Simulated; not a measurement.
# LaBr3: structure and electronic properties, part 2 of 3

Aim: for LaBr3, relax cell and atoms and see whether it has a gap, which orbitals make up the states near it and how charge is shared.

DFT r2SCAN, scalar-relativistic, plane waves, PAW. Earlier steps stand in the parts before.

## Step 3: Full relaxation

Input file input.yaml:

```yaml
crystal:
  lattice:
    - [7.9648, 0.0, 0.0]
    - [-3.9824, 6.8977191361, 0.0]
    - [0.0, 0.0, 4.5119]
  atoms:
    - { symbol: La, position: [0.3333333333, 0.6666666667, 0.25] }
    - { symbol: La, position: [0.6666666667, 0.3333333333, 0.75] }
    - { symbol: Br, position: [0.38506, 0.29878, 0.25] }
    - { symbol: Br, position: [0.08628, 0.38506, 0.75] }
    - { symbol: Br, position: [0.70122, 0.08628, 0.25] }
    - { symbol: Br, position: [0.61494, 0.70122, 0.75] }
    - { symbol: Br, position: [0.91372, 0.61494, 0.25] }
    - { symbol: Br, position: [0.29878, 0.91372, 0.75] }
basis:
  ecutwfc: 500
kpoints:
  mp_grid: { grid: [6, 6, 6] }
hamiltonian:
  xc: r2scan
scf:
  occupations: { method: gaussian, width: 0.02 }
output:
  forces: true
  stress: true
  eigenvalues: true
relax:
  adjacent_minimum: "off"
  f_tol: 0.005
  max_steps: 80
  cell: { stress_tol: 0.05 }
```

Run with:

```
> dft run input.yaml --threads 4 --pin off --max-ram 10240MiB --backend cpu --events-out ev --progress --plain --runs-dir out
```

What it wrote:

```text
Warning: RAYON_NUM_THREADS=4 ignored (pool sized by the plan → 4); use --threads N
Engine: dft, aarch64-unknown-linux-gnu
Pseudopotentials: kind: paw
Pseudopotential: La, paw, valence charge 11, recommended cutoff 500 eV (meta_gga), La.paw
Pseudopotential: Br, paw, valence charge 7, recommended cutoff 500 eV (meta_gga), Br.paw
Functional definition: r2SCAN
  parameter k0 = 0.174
  parameter k1 = 0.065
  parameter a1 = 4.9479
  exchange = r2scan_x(k0 = k0, k1 = k1, a1 = a1)
  correlation = r2scan_c
Crystal: 8 atoms, lattice volume = 247.879 Å³
Basis set: ecut = 500 eV, 6299 PW (Γ), exchange–correlation on 240×240×144 points (64 copies of the dense FFT grid, shifted against one another)
Bands: 40, of which v1, the nominal top of the filled ones, is band 32 counted from 1 (31 counted from 0)
Symmetry: 12 space group operations
Space group: P63/m (ITA 176), of the structure as read, at distance tolerance 6.3e-5 Å
k-points: 32 of 216
Non-local potential: La, projectors of the file, l = 0: 3, l = 1: 2, l = 2: 2, l = 3: 3
Non-local potential: Br, projectors of the file, l = 0: 2, l = 1: 2, l = 2: 2
PAW form: soft (Blöchl's): semilocal exchange-correlation on the pseudo side does not see the compensation charge
PAW frozen core: La, regenerated for the run's functional (the file was generated under x = pbe(κ = 0.804, μ = 0.2195149727645171), c = pbe(β = 0.06672455060314922))
PAW frozen core: Br, regenerated for the run's functional (the file was generated under x = pbe(κ = 0.804, μ = 0.2195149727645171), c = pbe(β = 0.06672455060314922))
PAW one-centre angular grid: La, 974 points (default); XC on 160 Gauss nodes
PAW one-centre angular grid: Br, 302 points (default); XC on 160 Gauss nodes
Initial density: superposition of atomic densities (neutral atoms: chi_scale 0, normalization atom), corrected by the library's trained network
Initial wavefunctions: pseudopotential atomic-orbital guess
Functional: x = r2scan, c = r2scan; τ floored in thin density (d = 2e-4 eV/Å³)
SCF iter   1: F=—  HF=-29304.862883 eV  |F-HF|=—  |Δ(HF+E_count)|=         —  Δρ=7.17e-3  dr2=2.74e-1  dr2_τ=2.97e-2  ethr=1.77e-3  ⟨swp⟩=7.2  Hψ=6056  notcnv=0
preconditioner: auto → Resta (q_TF=auto, 2.177 Å⁻¹)  ε∞=3.7  [insulator: Δε(μ)=4.100 eV  Ē_g=11.180 eV  σ=0.020 eV  W_gap=1.00  n_scr=44 (ndim 8)  ℏωp=18.3 eV  f_vac=0.070  D(μ)=0.00/eV (n_scr^D=0)  ε∞_Penn≈3.7]
SCF iter   2: F=—  HF=-29304.910155 eV  |F-HF|=—  |Δ(HF+E_count)|=   4.73e-2  Δρ=2.79e-3  dr2=3.12e-2  dr2_τ=2.52e-3  ethr=4.28e-4  ⟨swp⟩=5.1  Hψ=3248  notcnv=0
SCF iter   3: F=—  HF=-29304.909265 eV  |F-HF|=—  |Δ(HF+E_count)|=   8.90e-4  Δρ=8.77e-4  dr2=1.02e-3  dr2_τ=9.32e-5  ethr=4.87e-5  ⟨swp⟩=5.5  Hψ=3195  notcnv=0  defer=2
SCF iter   4: F=—  HF=-29304.910146 eV  |F-HF|=—  |Δ(HF+E_count)|=   8.81e-4  Δρ=1.93e-4  dr2=2.01e-4  dr2_τ=2.07e-6  ethr=1.60e-6  ⟨swp⟩=3.2  Hψ=2655  notcnv=0  defer=3
SCF iter   5: F=—  HF=-29304.910143 eV  |F-HF|=—  |Δ(HF+E_count)|=   3.25e-6  Δρ=2.52e-5  dr2=2.36e-6  dr2_τ=7.10e-8  ethr=3.14e-7  ⟨swp⟩=2.3  Hψ=2559  notcnv=0
SCF iter   6: F=—  HF=-29304.910284 eV  |F-HF|=—  |Δ(HF+E_count)|=   1.41e-4  Δρ=6.70e-6  dr2=2.98e-7  dr2_τ=4.33e-9  ethr=3.69e-9  ⟨swp⟩=2.0  Hψ=2304  notcnv=0
SCF iter   7: F=-29304.910284 eV  HF=-29304.910284 eV  |F-HF|=1.49e-8  |Δ(HF+E_count)|=   2.65e-7  Δρ=2.13e-6  dr2=2.39e-8  dr2_τ=7.64e-10  ethr=1.56e-10  ⟨swp⟩=10.1  Hψ=7112  notcnv=0
SCF 1 converged in 7 iterations: F = -29304.910284 eV  dr2 = 2.39e-8
relax step   1: F+E_penalty+E_count = -29304.91028395 eV  Δ(F+E_penalty+E_count) = +0.000e0 eV  max|allowed force component| = 2.543e-2 eV/Å  Δτ_max = 0.0000 Å  P = +0.920 GPa  Ω = 247.879 Å³  (7 SCF iters, dr2 threshold 1.00e-7 eV, accepted)
Crystal: 8 atoms, lattice volume = 255.220 Å³
Basis set: ecut = 500 eV, 6467 PW (Γ), exchange–correlation on 240×240×144 points (64 copies of the dense FFT grid, shifted against one another)
Initial density: handed on by an earlier stage of this run
Initial wavefunctions: those handed on with the density
iter 1 solved again at ethr=4.93e-5 eV; its pass at ethr=3.10e-3 eV (dr2=3.15e-2 eV) is discarded
SCF iter   1: F=—  HF=-29304.884119 eV  |F-HF|=—  |Δ(HF+E_count)|=         —  Δρ=1.55e-3  dr2=3.14e-2  dr2_τ=1.29e-2  ethr=4.93e-5  ⟨swp⟩=1.6  Hψ=7398  notcnv=0
preconditioner: auto → Resta (q_TF=auto, 2.167 Å⁻¹)  ε∞=3.9  [insulator: Δε(μ)=3.654 eV  Ē_g=10.545 eV  σ=0.020 eV  W_gap=1.00  n_scr=44 (ndim 8)  ℏωp=18.0 eV  f_vac=0.077  D(μ)=0.00/eV (n_scr^D=0)  ε∞_Penn≈3.9]
SCF iter   2: F=—  HF=-29304.924368 eV  |F-HF|=—  |Δ(HF+E_count)|=   4.02e-2  Δρ=6.59e-4  dr2=4.45e-3  dr2_τ=1.45e-4  ethr=4.91e-5  ⟨swp⟩=3.8  Hψ=2443  notcnv=0  defer=1
SCF iter   3: F=—  HF=-29304.923563 eV  |F-HF|=—  |Δ(HF+E_count)|=   8.05e-4  Δρ=2.73e-4  dr2=5.29e-4  dr2_τ=5.47e-6  ethr=6.95e-6  ⟨swp⟩=2.0  Hψ=2107  notcnv=0
SCF iter   4: F=—  HF=-29304.923667 eV  |F-HF|=—  |Δ(HF+E_count)|=   1.04e-4  Δρ=6.29e-5  dr2=2.22e-5  dr2_τ=4.94e-7  ethr=8.26e-7  ⟨swp⟩=2.4  Hψ=2208  notcnv=0
SCF iter   5: F=—  HF=-29304.923689 eV  |F-HF|=—  |Δ(HF+E_count)|=   2.21e-5  Δρ=1.70e-5  dr2=1.76e-6  dr2_τ=4.90e-8  ethr=3.46e-8  ⟨swp⟩=2.0  Hψ=2253  notcnv=0
SCF iter   6: F=-29304.923693 eV  HF=-29304.923692 eV  |F-HF|=3.86e-7  |Δ(HF+E_count)|=   3.26e-6  Δρ=5.30e-6  dr2=1.60e-7  dr2_τ=4.49e-9  ethr=1.25e-9  ⟨swp⟩=8.9  Hψ=6455  notcnv=0
SCF 2 converged in 6 iterations: F = -29304.923693 eV  dr2 = 1.60e-7
relax step   2: F+E_penalty+E_count = -29304.92369258 eV  Δ(F+E_penalty+E_count) = -1.341e-2 eV  max|allowed force component| = 4.963e-2 eV/Å  Δτ_max = 0.0112 Å  P = -0.293 GPa  Ω = 255.220 Å³  energy of the carried Pulay correction = -1.147e-3 eV  (6 SCF iters, dr2 threshold 8.00e-7 eV, accepted)
Crystal: 8 atoms, lattice volume = 254.369 Å³
iter 1 solved again at ethr=1.19e-6 eV; its pass at ethr=3.10e-3 eV (dr2=7.62e-4 eV) is discarded
SCF iter   1: F=—  HF=-29304.924610 eV  |F-HF|=—  |Δ(HF+E_count)|=         —  Δρ=3.50e-4  dr2=8.01e-4  dr2_τ=3.23e-3  ethr=1.19e-6  ⟨swp⟩=3.2  Hψ=8154  notcnv=0
preconditioner: auto → Resta (q_TF=auto, 2.168 Å⁻¹)  ε∞=4.0  [insulator: Δε(μ)=3.524 eV  Ē_g=10.468 eV  σ=0.020 eV  W_gap=1.00  n_scr=44 (ndim 8)  ℏωp=18.0 eV  f_vac=0.077  D(μ)=0.00/eV (n_scr^D=0)  ε∞_Penn≈4.0]
SCF iter   2: F=—  HF=-29304.926073 eV  |F-HF|=—  |Δ(HF+E_count)|=   1.46e-3  Δρ=1.50e-4  dr2=1.08e-4  dr2_τ=5.45e-6  ethr=1.19e-6  ⟨swp⟩=2.0  Hψ=2304  notcnv=0
SCF iter   3: F=—  HF=-29304.926200 eV  |F-HF|=—  |Δ(HF+E_count)|=   1.27e-4  Δρ=5.64e-5  dr2=1.04e-5  dr2_τ=3.22e-7  ethr=1.68e-7  ⟨swp⟩=2.0  Hψ=1836  notcnv=0
SCF iter   4: F=-29304.926202 eV  HF=-29304.926202 eV  |F-HF|=1.36e-7  |Δ(HF+E_count)|=   2.01e-6  Δρ=1.09e-5  dr2=4.10e-7  dr2_τ=1.76e-8  ethr=7.09e-10  ⟨swp⟩=8.3  Hψ=7757  notcnv=0
SCF 3 converged in 4 iterations: F = -29304.926202 eV  dr2 = 4.10e-7
relax step   3: F+E_penalty+E_count = -29304.92620211 eV  Δ(F+E_penalty+E_count) = -2.510e-3 eV  max|allowed force component| = 1.146e-2 eV/Å  Δτ_max = 0.0081 Å  P = -0.004 GPa  Ω = 254.369 Å³  energy of the carried Pulay correction = -1.016e-3 eV  (4 SCF iters, dr2 threshold 4.54e-7 eV, accepted)
Crystal: 8 atoms, lattice volume = 254.306 Å³
iter 1 solved again at ethr=2.33e-7 eV; its pass at ethr=3.10e-3 eV (dr2=1.49e-4 eV) is discarded
SCF iter   1: F=—  HF=-29304.926391 eV  |F-HF|=—  |Δ(HF+E_count)|=         —  Δρ=1.56e-4  dr2=1.24e-4  dr2_τ=1.79e-4  ethr=2.33e-7  ⟨swp⟩=3.1  Hψ=7995  notcnv=0
preconditioner: auto → Resta (q_TF=auto, 2.168 Å⁻¹)  ε∞=4.0  [insulator: Δε(μ)=3.545 eV  Ē_g=10.488 eV  σ=0.020 eV  W_gap=1.00  n_scr=44 (ndim 8)  ℏωp=18.0 eV  f_vac=0.077  D(μ)=0.00/eV (n_scr^D=0)  ε∞_Penn≈4.0]
SCF iter   2: F=—  HF=-29304.926515 eV  |F-HF|=—  |Δ(HF+E_count)|=   1.24e-4  Δρ=8.20e-5  dr2=2.77e-5  dr2_τ=6.29e-7  ethr=1.93e-7  ⟨swp⟩=2.0  Hψ=2300  notcnv=0
SCF iter   3: F=—  HF=-29304.926508 eV  |F-HF|=—  |Δ(HF+E_count)|=   7.18e-6  Δρ=2.20e-5  dr2=1.22e-6  dr2_τ=9.75e-8  ethr=4.32e-8  ⟨swp⟩=2.0  Hψ=1856  notcnv=0
SCF iter   4: F=—  HF=-29304.926650 eV  |F-HF|=—  |Δ(HF+E_count)|=   1.43e-4  Δρ=7.05e-6  dr2=9.03e-8  dr2_τ=4.07e-9  ethr=1.90e-9  ⟨swp⟩=2.1  Hψ=2204  notcnv=0
SCF iter   5: F=-29304.926651 eV  HF=-29304.926651 eV  |F-HF|=1.23e-9  |Δ(HF+E_count)|=   1.22e-7  Δρ=7.38e-7  dr2=9.60e-10  dr2_τ=1.30e-10  ethr=4.21e-11  ⟨swp⟩=7.9  Hψ=6296  notcnv=0
SCF 4 converged in 5 iterations: F = -29304.926651 eV  dr2 = 9.60e-10
relax step   4: F+E_penalty+E_count = -29304.92665060 eV  Δ(F+E_penalty+E_count) = -4.485e-4 eV  max|allowed force component| = 8.255e-3 eV/Å  Δτ_max = 0.0016 Å  P = +0.024 GPa  Ω = 254.306 Å³  energy of the carried Pulay correction = -1.006e-3 eV  (5 SCF iters, dr2 threshold 2.70e-8 eV, accepted)
Crystal: 8 atoms, lattice volume = 254.712 Å³
Basis set: ecut = 500 eV, 6479 PW (Γ), exchange–correlation on 240×240×144 points (64 copies of the dense FFT grid, shifted against one another)
iter 1 solved again at ethr=8.19e-7 eV; its pass at ethr=3.10e-3 eV (dr2=5.24e-4 eV) is discarded
SCF iter   1: F=—  HF=-29304.926034 eV  |F-HF|=—  |Δ(HF+E_count)|=         —  Δρ=3.30e-4  dr2=4.21e-4  dr2_τ=9.73e-4  ethr=8.19e-7  ⟨swp⟩=3.0  Hψ=8165  notcnv=0
preconditioner: auto → Resta (q_TF=auto, 2.167 Å⁻¹)  ε∞=4.0  [insulator: Δε(μ)=3.543 eV  Ē_g=10.491 eV  σ=0.020 eV  W_gap=1.00  n_scr=44 (ndim 8)  ℏωp=18.0 eV  f_vac=0.077  D(μ)=0.00/eV (n_scr^D=0)  ε∞_Penn≈4.0]
SCF iter   2: F=—  HF=-29304.926928 eV  |F-HF|=—  |Δ(HF+E_count)|=   8.94e-4  Δρ=1.82e-4  dr2=1.22e-4  dr2_τ=2.30e-6  ethr=6.58e-7  ⟨swp⟩=2.0  Hψ=2304  notcnv=0
SCF iter   3: F=—  HF=-29304.926916 eV  |F-HF|=—  |Δ(HF+E_count)|=   1.21e-5  Δρ=3.90e-5  dr2=3.10e-6  dr2_τ=1.74e-7  ethr=1.90e-7  ⟨swp⟩=2.0  Hψ=1856  notcnv=0
SCF iter   4: F=—  HF=-29304.927061 eV  |F-HF|=—  |Δ(HF+E_count)|=   1.45e-4  Δρ=1.31e-5  dr2=3.72e-7  dr2_τ=1.62e-8  ethr=4.84e-9  ⟨swp⟩=2.0  Hψ=2304  notcnv=0
SCF iter   5: F=—  HF=-29304.927061 eV  |F-HF|=—  |Δ(HF+E_count)|=   4.48e-7  Δρ=2.27e-6  dr2=1.57e-8  dr2_τ=7.47e-10  ethr=5.81e-10  ⟨swp⟩=2.0  Hψ=2208  notcnv=0
SCF iter   6: F=-29304.927061 eV  HF=-29304.927061 eV  |F-HF|=1.54e-9  |Δ(HF+E_count)|=   2.12e-8  Δρ=4.30e-7  dr2=1.47e-9  dr2_τ=2.76e-11  ethr=1.32e-11  ⟨swp⟩=8.6  Hψ=6213  notcnv=0
SCF 5 converged in 6 iterations: F = -29304.927061 eV  dr2 = 1.47e-9
relax step   5: F+E_penalty+E_count = -29304.92706142 eV  Δ(F+E_penalty+E_count) = -4.108e-4 eV  max|allowed force component| = 2.795e-4 eV/Å  Δτ_max = 0.0037 Å  P = +0.003 GPa  Ω = 254.712 Å³  energy of the carried Pulay correction = -1.069e-3 eV  (6 SCF iters, dr2 threshold 8.47e-9 eV, accepted)
Initial wavefunctions: pseudopotential atomic-orbital guess (no wavefunctions were taken with the density)
iter 1 solved again at ethr=1.44e-7 eV; its pass at ethr=3.10e-3 eV (dr2=9.24e-5 eV) is discarded
SCF iter   1: F=—  HF=-29304.928014 eV  |F-HF|=—  |Δ(HF+E_count)|=         —  Δρ=2.58e-5  dr2=1.49e-7  dr2_τ=8.51e-7  ethr=1.44e-7  ⟨swp⟩=5.1  Hψ=10231  notcnv=0
preconditioner: auto → Resta (q_TF=auto, 2.167 Å⁻¹)  ε∞=4.0  [insulator: Δε(μ)=3.543 eV  Ē_g=10.490 eV  σ=0.020 eV  W_gap=1.00  n_scr=44 (ndim 8)  ℏωp=18.0 eV  f_vac=0.077  D(μ)=0.00/eV (n_scr^D=0)  ε∞_Penn≈4.0]
SCF iter   2: F=—  HF=-29304.928156 eV  |F-HF|=—  |Δ(HF+E_count)|=   1.41e-4  Δρ=1.36e-5  dr2=4.24e-8  dr2_τ=1.31e-7  ethr=2.32e-10  ⟨swp⟩=2.9  Hψ=2745  notcnv=0
SCF iter   3: F=—  HF=-29304.928156 eV  |F-HF|=—  |Δ(HF+E_count)|=   4.02e-7  Δρ=4.58e-7  dr2=4.78e-10  dr2_τ=3.36e-10  ethr=6.62e-11  ⟨swp⟩=2.0  Hψ=2304  notcnv=0
SCF iter   4: F=—  HF=-29304.928156 eV  |F-HF|=—  |Δ(HF+E_count)|=   1.38e-9  Δρ=2.03e-7  dr2=1.11e-10  dr2_τ=1.23e-11  ethr=1.00e-12  ⟨swp⟩=5.4  Hψ=5385  notcnv=0
SCF iter   5: F=-29304.928156 eV  HF=-29304.928156 eV  |F-HF|=0.00e0  |Δ(HF+E_count)|=  2.22e-10  Δρ=5.12e-8  dr2=1.36e-11  dr2_τ=1.47e-12  ethr=1.00e-12  ⟨swp⟩=5.0  Hψ=4793  notcnv=0
SCF 6 converged in 5 iterations: F = -29304.928156 eV  dr2 = 1.36e-11
relax step   6: F+E_penalty+E_count = -29304.92815605 eV  Δ(F+E_penalty+E_count) = -1.095e-3 eV  max|allowed force component| = 2.806e-4 eV/Å  Δτ_max = 0.0000 Å  P = +0.004 GPa  Ω = 254.712 Å³  stress off target by 8.39e-3 GPa  SCF on the basis re-selected at this cell (its energy is not comparable with the rows above)  (5 SCF iters)
basis re-selected at this cell: Δ(F+E_penalty+E_count) = -1.095e-3 eV, ΔP = +0.001 GPa vs the last step (what re-selecting the basis moved, of the pressure what is left beyond the Pulay correction that the steps carried, after the strain that the cell walked since its last selection, with what the two solves' SCF thresholds leave and, on support functions, any second-order correction that the steps lacked; it is no measure of the basis error at this ecutwfc). This SCF's stress stands 8.39e-3 GPa from its target on what of the cell is left free (relax.cell.stress_tol is 5.00e-2 GPa) and its largest allowed force component is 2.81e-4 eV/Å (relax.f_tol is 5.00e-3 eV/Å): within both
SCF converged after 5 iterations
Free energy (F): -29304.928156 eV
Harris-Foulkes:  -29304.928156 eV  (|F-HF|=0.00e0)
Internal energy: -29304.928156 eV  (E = F + TS)
E sigma→0 (E₀):  -29304.928156 eV
Fermi energy:    5.723044 eV
--- Per-component energies (eV) ---
  E_band       = -287.201167
  E_kinetic    = 1185.128704
  E_local      = -2441.680803  (includes V_loc(G=0)·N_el)
  E_nonlocal   = 609.499602
  E_hartree    = 755.233478
  E_xc         = -1771.124650
  E_vxc        = -1009.081847  (∫ρ·V_xc dr)
  E_paw        = -24497.504572  (= ΣΔE_a)
  E_vpaw       = -191.384418  (= ΣTr[D̂ρ^β])
  E_aug_tail   = -0.000000  (compensation charges beyond the density's cutoff)
  E_vtau       = 49.850628  (kinetic-family band-sum trace: ∫τ·v_τ [+ j·A + Jᵃ·Aᵃ] dr)
  E_ewald      = -3143.667777
  E_core_change = -0.812138  (= ΣΔE_core)
  E_smearing   = -0.000000  (= −TS)
  E_closure    = 0.000000  (closes the sum)
  Σ components = -29304.928156   (vs F -29304.928156, Δ=0.00e0)
--- Forces (eV/Å), atoms counted from 1 ---
  atom   1  La     0.00000000     0.00000000     0.00000000
  atom   2  La    -0.00000000    -0.00000000    -0.00000000
  atom   3  Br    -0.00004021    -0.00028057    -0.00000000
  atom   4  Br     0.00022288    -0.00017511     0.00000000
  atom   5  Br     0.00026309     0.00010546     0.00000000
  atom   6  Br     0.00004021     0.00028057     0.00000000
  atom   7  Br    -0.00022288     0.00017511    -0.00000000
  atom   8  Br    -0.00026309    -0.00010546    -0.00000000
  max |Σ_I F_I| component: 2.60e-18 eV/Å
--- Stress (GPa, compression-positive) ---
        0.008393       0.000000       0.000000
       -0.000000       0.008393       0.000000
        0.000000       0.000000      -0.004534
  P = ⅓ Tr σ = 0.0041 GPa (0.041 kbar)
--- Band table (eV; the first three rows and the last of 32) ---
  k-point 0: bands = ["-28.6087", "-28.6030", "-12.1598", "-12.1598", "-11.9446", "-11.9446", "-11.7852", "-11.7609", "-10.3440", "-9.5174", "-9.5174", "-9.5111", "-9.3039", "-9.3039", "0.7951", "1.1220", "1.4357", "1.4357", "1.9348", "2.0152", "2.0152", "2.2292", "2.2292", "2.3587", "2.3587", "2.5249", "3.0055", "3.0055", "3.4481", "3.8148", "3.9517", "3.9517", "7.5186", "7.5740", "7.5781", "7.5781", "7.6457", "7.6764", "7.6764", "7.6874"]
  k-point 1: bands = ["-28.6060", "-28.6011", "-12.1102", "-12.1102", "-11.9315", "-11.9226", "-11.9176", "-11.9176", "-10.1167", "-9.5593", "-9.5593", "-9.4111", "-9.3693", "-9.3693", "0.8528", "1.3192", "1.4286", "1.4286", "1.4826", "1.4826", "1.9792", "2.2929", "2.2929", "2.5299", "2.8129", "2.8129", "3.0614", "3.0614", "3.4051", "3.4207", "3.7832", "3.7832", "7.5152", "7.5546", "7.6074", "7.6074", "7.6410", "7.6410", "7.6470", "7.6781"]
  k-point 2: bands = ["-28.6004", "-28.5975", "-12.1858", "-12.1641", "-11.9923", "-11.9923", "-11.8727", "-11.8727", "-9.7017", "-9.6352", "-9.6352", "-9.5181", "-9.5181", "-9.2943", "1.0420", "1.1625", "1.1625", "1.3298", "1.3298", "1.7402", "2.1634", "2.2877", "2.3308", "2.3308", "2.9380", "2.9935", "2.9935", "3.1824", "3.1824", "3.2219", "3.5369", "3.5369", "7.4967", "7.5093", "7.6256", "7.6256", "7.6484", "7.6502", "7.6502", "7.6627"]
  k-point 31: bands = ["-28.5966", "-28.5966", "-12.3165", "-12.3165", "-11.8930", "-11.8930", "-11.8377", "-11.8377", "-9.7231", "-9.7231", "-9.6383", "-9.6383", "-9.2956", "-9.2956", "0.8034", "0.8034", "1.1947", "1.1947", "1.5041", "1.5041", "2.3379", "2.3379", "2.4509", "2.4509", "2.6914", "2.6914", "3.0909", "3.0909", "3.5744", "3.5744", "3.5839", "3.5839", "7.5380", "7.5380", "7.6033", "7.6033", "7.6238", "7.6238", "7.6476", "7.6476"]
--- Relaxed structure (5 steps of the walk, 5 accepted, 1 SCFs on fresh bases) ---
  F+E_penalty+E_count = -29304.92815605 eV   max|allowed force component| = 2.806e-4 eV/Å   (the final SCF, on the basis selected at the relaxed cell)
  cell:  # Å, volume = 254.7122 Å³
    - [8.072479440862212, -1.9026409850374935e-19, 1.4651654259739623e-33]
    - [-4.036239720431106, 6.990972267314275, 3.536756311631504e-18]
    - [8.299869281631495e-34, 2.313444558648155e-18, 4.513414717368629]
  atoms:
    - { symbol: La, position: [0.33333333333333337, 0.6666666666666669, 0.25000000000000006] }
    - { symbol: La, position: [0.6666666666666667, 0.33333333333333337, 0.75] }
    - { symbol: Br, position: [0.38786353870874113, 0.30077729121878916, 0.25000000000000006] }
    - { symbol: Br, position: [0.08708624748995207, 0.38786353870874124, 0.75] }
    - { symbol: Br, position: [0.6992227087812107, 0.08708624748995204, 0.25000000000000006] }
    - { symbol: Br, position: [0.612136461291259, 0.6992227087812111, 0.75] }
    - { symbol: Br, position: [0.9129137525100478, 0.612136461291259, 0.25000000000000006] }
    - { symbol: Br, position: [0.30077729121878916, 0.912913752510048, 0.75] }
```

Wall time 70 s (4 threads of Arm Neoverse V2, shared host); peak memory 1.4 GiB.

The steps of the relaxation:

| step | E - E(step 1) (eV/cell) | largest force component (eV/Å) | pressure (GPa) | volume (Å³) |
| --- | --- | --- | --- | --- |
| 1 | 0.0000 | 0.0254 | 0.92 | 247.88 |
| 2 | -0.0134 | 0.0496 | -0.29 | 255.22 |
| 3 | -0.0159 | 0.0115 | 0.00 | 254.37 |
| 4 | -0.0164 | 0.0083 | 0.02 | 254.31 |
| 5 | -0.0168 | 0.0003 | 0.00 | 254.71 |
| 6 | -0.0179 | 0.0003 | 0.00 | 254.71 |

Step 1 is the start. Step 6 repeats the geometry before it on a plane-wave basis chosen anew for that cell, so its energy need not be comparable with the rows above.

|  | before | after | change |
| --- | --- | --- | --- |
| a (Å) | 7.965 | 8.072 | +1.4 % |
| b (Å) | 7.965 | 8.072 | +1.4 % |
| c (Å) | 4.512 | 4.513 | 0.0 % |
| volume (Å³/atom) | 30.98 | 31.84 | +2.8 % |
| shortest distance (Å) | 3.095 | 3.104 | +0.3 % |
| space group (0.01 Å) | P6_3/m | P6_3/m | same |

The run keeps the 12 symmetry operations of the start, so it could not have lowered the symmetry.

(Part 2 of 3 ends here.)
